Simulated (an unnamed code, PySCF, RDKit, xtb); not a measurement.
# Which structure has the formula CH4O?, part 2 of 2

Task: start from the formula CH4O, draw up candidate structures, narrow them down in stages, and characterise the one that lies lowest at 298.15 K.

xtb, the unnamed code and PySCF; isolated molecules. The steps go on from the part before.

### 13 Electronic excitations (TD-CAM-B3LYP/def2-SVPD)

An in-house driver calls PySCF's response routines at TD-CAM-B3LYP/def2-SVPD; it has no typed input.

The log of the run:

```text
coarse grid: 4656 points
cycle   1  E = -115.5123395993  dE =  3.851e-02  |g| = 5.466e-01  |ddm| = 2.454e+00
cycle   2  E = -115.4790263786  dE =  3.331e-02  |g| = 7.103e-01  |ddm| = 8.272e-01
cycle   3  E = -115.5697769875  dE = -9.075e-02  |g| = 3.068e-02  |ddm| = 4.313e-01
cycle   4  E = -115.5699524765  dE = -1.755e-04  |g| = 5.056e-03  |ddm| = 3.421e-02
cycle   5  E = -115.5699589065  dE = -6.430e-06  |g| = 1.264e-03  |ddm| = 7.452e-03
final grid: 43904 points
cycle   6  E = -115.5952957737  dE = -1.161e-05  |g| = 1.298e-03  |ddm| = 1.952e-02
cycle   7  E = -115.5952958918  dE = -1.181e-07  |g| = 1.195e-03  |ddm| = 3.093e-03
cycle   8  E = -115.5952961733  dE = -2.814e-07  |g| = 1.994e-04  |ddm| = 1.016e-03
cycle   9  E = -115.5952961793  dE = -6.039e-09  |g| = 1.042e-04  |ddm| = 2.171e-04
cycle  10  E = -115.5952961817  dE = -2.377e-09  |g| = 8.752e-06  |ddm| = 9.593e-05
cycle  11  E = -115.5952961817  dE = -3.334e-11  |g| = 1.866e-06  |ddm| = 1.389e-05
converged SCF energy = -115.5952961817

Static polarisability (au): isotropic 21.047, principal 19.854 20.406 22.882

Singlet excitations
state   eV       nm        f      main configurations
  1   6.9019    179.6   0.00207   H->L 0.92
  2   8.2620    150.1   0.03984   H->L+1 0.92
  3   8.6445    143.4   0.00165   H-1->L 0.93
  4   9.2408    134.2   0.01377   H->L+3 0.94
  5   9.3201    133.0   0.06694   H->L+2 0.96
  6   9.7696    126.9   0.06702   H-1->L+1 0.92
  7  10.0020    124.0   0.00395   H->L+4 0.93
  8  10.3439    119.9   0.01370   H->L+5 0.92

Triplet excitations (Tamm-Dancoff, eV): 6.5672 7.9827 8.2721
```

The roots found:

| excited state | energy (eV) | strength |
| --- | --- | --- |
| 1 | 6.902 | 0.0021 |
| 2 | 8.262 | 0.0398 |
| 3 | 8.645 | 0.0016 |
| 4 | 9.241 | 0.0138 |
| 5 | 9.320 | 0.0669 |
| 6 | 9.770 | 0.0670 |
| 7 | 10.002 | 0.0040 |
| 8 | 10.344 | 0.0137 |

### 14 NMR shieldings (GIAO PBE0/pcSseg-1)

An in-house driver calls PySCF's response routines at GIAO PBE0/pcSseg-1; it has no typed input.

The log of the run:

```text
coarse grid: 4656 points
cycle   1  E = -115.4937348251  dE =  5.520e-02  |g| = 5.724e-01  |ddm| = 1.841e+00
cycle   2  E = -115.4432763146  dE =  5.046e-02  |g| = 7.909e-01  |ddm| = 8.413e-01
cycle   3  E = -115.5527161466  dE = -1.094e-01  |g| = 4.110e-02  |ddm| = 5.070e-01
cycle   4  E = -115.5529904776  dE = -2.743e-04  |g| = 1.627e-02  |ddm| = 2.955e-02
cycle   5  E = -115.5530495895  dE = -5.911e-05  |g| = 3.925e-03  |ddm| = 1.241e-02
cycle   6  E = -115.5530529372  dE = -3.348e-06  |g| = 2.134e-04  |ddm| = 2.470e-03
final grid: 43904 points
cycle   7  E = -115.5748603628  dE = -8.725e-06  |g| = 7.216e-03  |ddm| = 1.022e-02
cycle   8  E = -115.5748531067  dE =  7.256e-06  |g| = 9.657e-03  |ddm| = 8.331e-03
cycle   9  E = -115.5748702470  dE = -1.714e-05  |g| = 6.053e-04  |ddm| = 4.812e-03
cycle  10  E = -115.5748703218  dE = -7.471e-08  |g| = 6.489e-05  |ddm| = 4.329e-04
cycle  11  E = -115.5748703227  dE = -8.948e-10  |g| = 8.425e-06  |ddm| = 4.858e-05
converged SCF energy = -115.5748703227

GIAO shielding tensors (ppm)
atom      isotropic    diamagn.    paramagn.     s11        s22        s33       span
  0 C      131.114     244.079    -112.965    101.547    110.565    181.232     79.685
  1 O      329.307     385.443     -56.136    281.648    310.131    396.143    114.495
  2 H       27.706      29.444      -1.738     23.925     25.806     33.388      9.463
  3 H       27.731      28.941      -1.210     24.661     25.610     32.923      8.263
  4 H       27.706      28.489      -0.783     23.925     25.806     33.388      9.463
  5 H       31.828      30.341       1.488     22.444     29.158     43.883     21.439
```

Isotropic shieldings, averaged over atoms that the bond graph makes equivalent (absolute, not shifts):

| atoms | shielding (ppm) |
| --- | --- |
| C1 | 131.1 |
| O2 | 329.3 |
| H3, H4, H5 | 27.71 |
| H6 | 31.83 |

### 15 The cation at the same geometry (PBE0/def2-TZVPD)

Contents of input.yaml:

```yaml
crystal:
  periodic: [false, false, false]
  atoms:
    - {symbol: C, position_ang: [-0.650905, -0.439201, -0.165359]}
    - {symbol: O, position_ang: [-1.292159, 0.676113, -0.734908]}
    - {symbol: H, position_ang: [-0.527785, -0.359093, 0.933978]}
    - {symbol: H, position_ang: [0.356653, -0.504112, -0.604609]}
    - {symbol: H, position_ang: [-1.167143, -1.397273, -0.379172]}
    - {symbol: H, position_ang: [-2.177150, 0.740896, -0.355212]}
basis:
  gaussian: {orbitals: def2-TZVPD}
total_charge: 1
magnetization: {spin_polarized: true, initial_magnetization: 1}
hamiltonian: {xc: pbe0}
```

Launch:

```console
$ dft run input.yaml --threads 1 --pin off --max-ram 2610MiB --events-out events.jsonl --progress --plain --runs-dir runs
```

The log of the run:

```text
Warning: RAYON_NUM_THREADS=1 ignored (pool sized by the plan → 1); use --threads N
[... 2 set-up lines as earlier in the session ...]
  parameter a = 0.25
  parameter kappa = 0.804
  parameter beta = 0.06672455060314922
  exchange = (1 - a)*pbe_x(kappa = kappa, mu = beta*pi^2/3) + a*exact_x
  correlation = pbe_c(beta = beta)
562 factors; their error is unknown
mean field evaluation 1: about -3126.5553 eV, gradient 5.0e1 eV
mean field evaluation 2: about -3117.0239 eV, gradient 7.0e1 eV
mean field evaluation 4: about -3135.7099 eV, gradient 6.8e0 eV
mean field evaluation 8: about -3135.8863 eV, gradient 3.1e-1 eV
mean field evaluation 16: about -3135.8865 eV, gradient 1.6e-5 eV
mean field -3135.88651764 eV, -115.2417039431 hartree, gradient 1.6e-5 eV, S^2 0.755159; 0 other end points of the search recorded, 0 dependent functions left out
reference -3135.88654165 eV, -115.2417048253 hartree; 9, 8 occupied and 104, 105 virtual orbitals, 562 factors
Total energy: -3135.88654165 eV, -115.2417048253 hartree
```

Wall time 6.6 s (1 thread of AMD EPYC (Zen 3), shared host).

Difference from the parent: 10.81 eV.

### 16 The anion at the same geometry (PBE0/def2-TZVPD)

Changes to input.yaml since step 15:

```diff
@@ -10,5 +10,11 @@
 basis:
-  gaussian: {orbitals: def2-TZVPD}
-total_charge: 1
-magnetization: {spin_polarized: true, initial_magnetization: 1}
-hamiltonian: {xc: pbe0}
+  gaussian:
+    orbitals: def2-TZVPD
+total_charge: -1
+magnetization:
+  spin_polarized: true
+  initial_magnetization: 1
+hamiltonian:
+  xc: {name: PBE0}
+scf:
+  lower_state_search: off
```

Launch:

```console
$ dft run input.yaml --threads 1 --pin off --max-ram 2610MiB --events-out events.jsonl --progress --plain --runs-dir runs
```

The log of the run (excerpt; [...] marks lines left out):

```text
Warning: RAYON_NUM_THREADS=1 ignored (pool sized by the plan → 1); use --threads N
[... 2 set-up lines as earlier in the session ...]
[...]
562 factors; their error is unknown
[...]
a density is far from that of the atoms, so the factors are made again for it
813 factors; integrals over basis functions are off by at most 8.7e-4 eV
[...]
mean field -3145.44136322 eV, -115.5928380415 hartree, gradient 2.0e-6 eV, S^2 0.750187; 0 other end points of the search recorded, 0 dependent functions left out
reference -3145.44138990 eV, -115.5928390222 hartree; 10, 9 occupied and 103, 104 virtual orbitals, 813 factors
Total energy: -3145.44138990 eV, -115.5928390222 hartree
Checks for a lower state left out: stability, starts, cluster_reference, orbital_swaps, neighbouring_geometries, increment
```

It took 9.1 s on 1 thread of AMD EPYC (Zen 3), shared host.

Parent less the species with the added electron: -1.26 eV. The extra electron isn't bound at this geometry, so the number measures the basis, not the molecule.

### 17 The triplet at the same geometry (PBE0/def2-TZVPD)

Contents of input.yaml:

```yaml
crystal:
  periodic: [false, false, false]
  atoms:
    - symbol: C
      position_ang: [-0.650905, -0.439201, -0.165359]
    - symbol: O
      position_ang: [-1.292159, 0.676113, -0.734908]
    - symbol: H
      position_ang: [-0.527785, -0.359093, 0.933978]
    - symbol: H
      position_ang: [0.356653, -0.504112, -0.604609]
    - symbol: H
      position_ang: [-1.167143, -1.397273, -0.379172]
    - symbol: H
      position_ang: [-2.177150, 0.740896, -0.355212]
basis:
  gaussian: {orbitals: def2-TZVPD}
magnetization: {spin_polarized: true, initial_magnetization: 2}
hamiltonian: {xc: pbe0}
```

Launch:

```console
$ dft run input.yaml --threads 1 --pin off --max-ram 2610MiB --events-out events.jsonl --progress --plain --runs-dir runs
```

The log of the run (excerpt; [...] marks lines left out):

```text
Warning: RAYON_NUM_THREADS=1 ignored (pool sized by the plan → 1); use --threads N
[... 7 set-up lines as earlier in the session ...]
562 factors; their error is unknown
mean field evaluation 1: about -3135.9802 eV, gradient 2.8e1 eV
mean field evaluation 2: about -3134.8777 eV, gradient 3.4e1 eV
mean field evaluation 4: about -3140.1928 eV, gradient 3.2e0 eV
mean field evaluation 8: about -3140.2406 eV, gradient 5.1e-2 eV
mean field evaluation 16: about -3140.2340 eV, gradient 3.3e-4 eV
mean field -3140.23401924 eV, -115.4014716799 hartree, gradient 1.2e-5 eV, S^2 2.004496; 2 other end points of the search recorded, 0 dependent functions left out
reference -3140.23405409 eV, -115.4014729609 hartree; 10, 8 occupied and 103, 105 virtual orbitals, 562 factors
Total energy: -3140.23405409 eV, -115.4014729609 hartree
```

It took 9.3 s on 1 thread of AMD EPYC (Zen 3), shared host.

It lies 6.47 eV above the singlet.

### 18 Stability of the closed-shell solution (PBE0/def2-SVP)

Contents of input.xyz:

```xyz
6

C     -0.650905    -0.439201    -0.165359
O     -1.292159     0.676113    -0.734908
H     -0.527785    -0.359093     0.933978
H      0.356653    -0.504112    -0.604609
H     -1.167143    -1.397273    -0.379172
H     -2.177150     0.740896    -0.355212
```

Contents of input.py:

```python
# CO
from pyscf import gto, dft

system = gto.M(
    atom='input.xyz',
    basis='def2-svp',
    verbose=3,
    max_memory=1860,
)

mf = dft.RKS(system)
mf.xc = 'pbe0'
mf = mf.density_fit(auxbasis='def2-universal-jkfit')
mf.grids.level = 3
mf.max_cycle = 100
mf.kernel()
if not mf.converged:
    mf = mf.newton().run(mf.mo_coeff, mf.mo_occ)

energy = mf.e_tot
print('E(%s) = %.9f' % ('PBE0', energy))
mo_i, mo_e, stable_i, stable_e = mf.stability(internal=True, external=True, return_status=True)
print('stable: internal', stable_i, 'external', stable_e)
```

Launch:

```console
$ OMP_NUM_THREADS=1 python input.py
```

The log of the run:

```text
converged SCF energy = -115.498641405934
E(PBE0) = -115.498641406
<class 'pyscf.df.df_jk.DFRKS'> wavefunction is stable in the internal stability analysis
<class 'pyscf.df.df_jk.DFRKS'> wavefunction is stable in the real -> complex stability analysis
<class 'pyscf.df.df_jk.DFRKS'> wavefunction is stable in the RHF/RKS -> UHF/UKS stability analysis
stable: internal True external True
```

### 19 Results

This closing draws on all 2 parts.

| quantity | value |
| --- | --- |
| lowest structure found | CO, singlet, Cs |
| funnel | 4 starts, 3 minima at GFN2-xTB, 5 screening runs, 3 relaxed, 1 ranked |
| harmonic wavenumbers, lowest and highest (B3LYP-D3(BJ)/def2-SVP) | 338 and 3825 cm⁻¹ |
| rotational constants, same geometry | 4.235, 0.8326, 0.8031 cm⁻¹ |
| dipole moment (PBE0/def2-TZVPD) | 1.62 D |
| HOMO energy (PBE0/def2-TZVPD) | -7.98 eV |
| LUMO energy (PBE0/def2-TZVPD) | 0.23 eV |
| HOMO–LUMO gap (PBE0/def2-TZVPD) | 8.21 eV |
| lowest excitation (TD-CAM-B3LYP/def2-SVPD) | 6.90 eV (f = 0.002) |
| strongest of the states computed, same level | 9.77 eV (f = 0.067) |
| lowest triplet excitation, same level, Tamm-Dancoff | 6.57 eV |
| vertical ionisation energy | 10.81 eV |
| vertical electron affinity | -1.26 eV (unbound: the value depends on the basis) |
| vertical triplet less singlet | +6.47 eV |

**Reading.** `CO` comes out lowest. Only this structure reached the final ranking, so no rival was compared at the last level. Measured dipole moment: 1.672 D (NIST CCCBDB Release 22 (SRD 101), experimental dipoles); the calculated dipole moment, 1.62 D, differs by -0.06 D. Measured ionisation energy: 10.84 eV (a printed reference work, textbook); the calculated vertical ionisation energy, 10.81 eV, differs by -0.03 eV. 2 values of this kind are on record (10.84 to 10.96 eV); this one was taken as the lowest. Unless marked vertical, the measured value is likely adiabatic, which lies below the vertical one, so the like-for-like miss differs. Measured bands beside the harmonic value that lies nearest after scaling by 0.96 (printed unscaled): 1465 cm⁻¹ (300 K; molecule solution; “High pressure Raman spectroscopy of H2O-CH3OH mixtures”, 2015, pmc:4336930), calculated 1494 cm⁻¹; 2844 cm⁻¹ (300 K; molecule solution; “High pressure Raman spectroscopy of H2O-CH3OH mixtures”, 2015, pmc:4336930), calculated 2963 cm⁻¹; 2952 cm⁻¹ (300 K; molecule solution; “High pressure Raman spectroscopy of H2O-CH3OH mixtures”, 2015, pmc:4336930), calculated 3107 cm⁻¹; 3690.1 cm⁻¹ (6 K; molecule matrix; “How Vibrational Notations Can Spoil Infrared Spectroscopy: A Case Study on Isolated Methanol”, 2024, pmc:11613289), calculated 3825 cm⁻¹. The calculated values lie +2.0 to +5.2 % away; anharmonicity is left out, and bands are matched by nearness alone, so a match can be wrong and a large miss can look smaller than it is. Of 19 measured bands 4 are shown: one to each calculated mode, the highest modes. The search is not exhaustive (a finite list of starts, one conformer a finalist), so a lower isomer can't be ruled out. Patterns outside the rules of the enumeration were met only by chance.
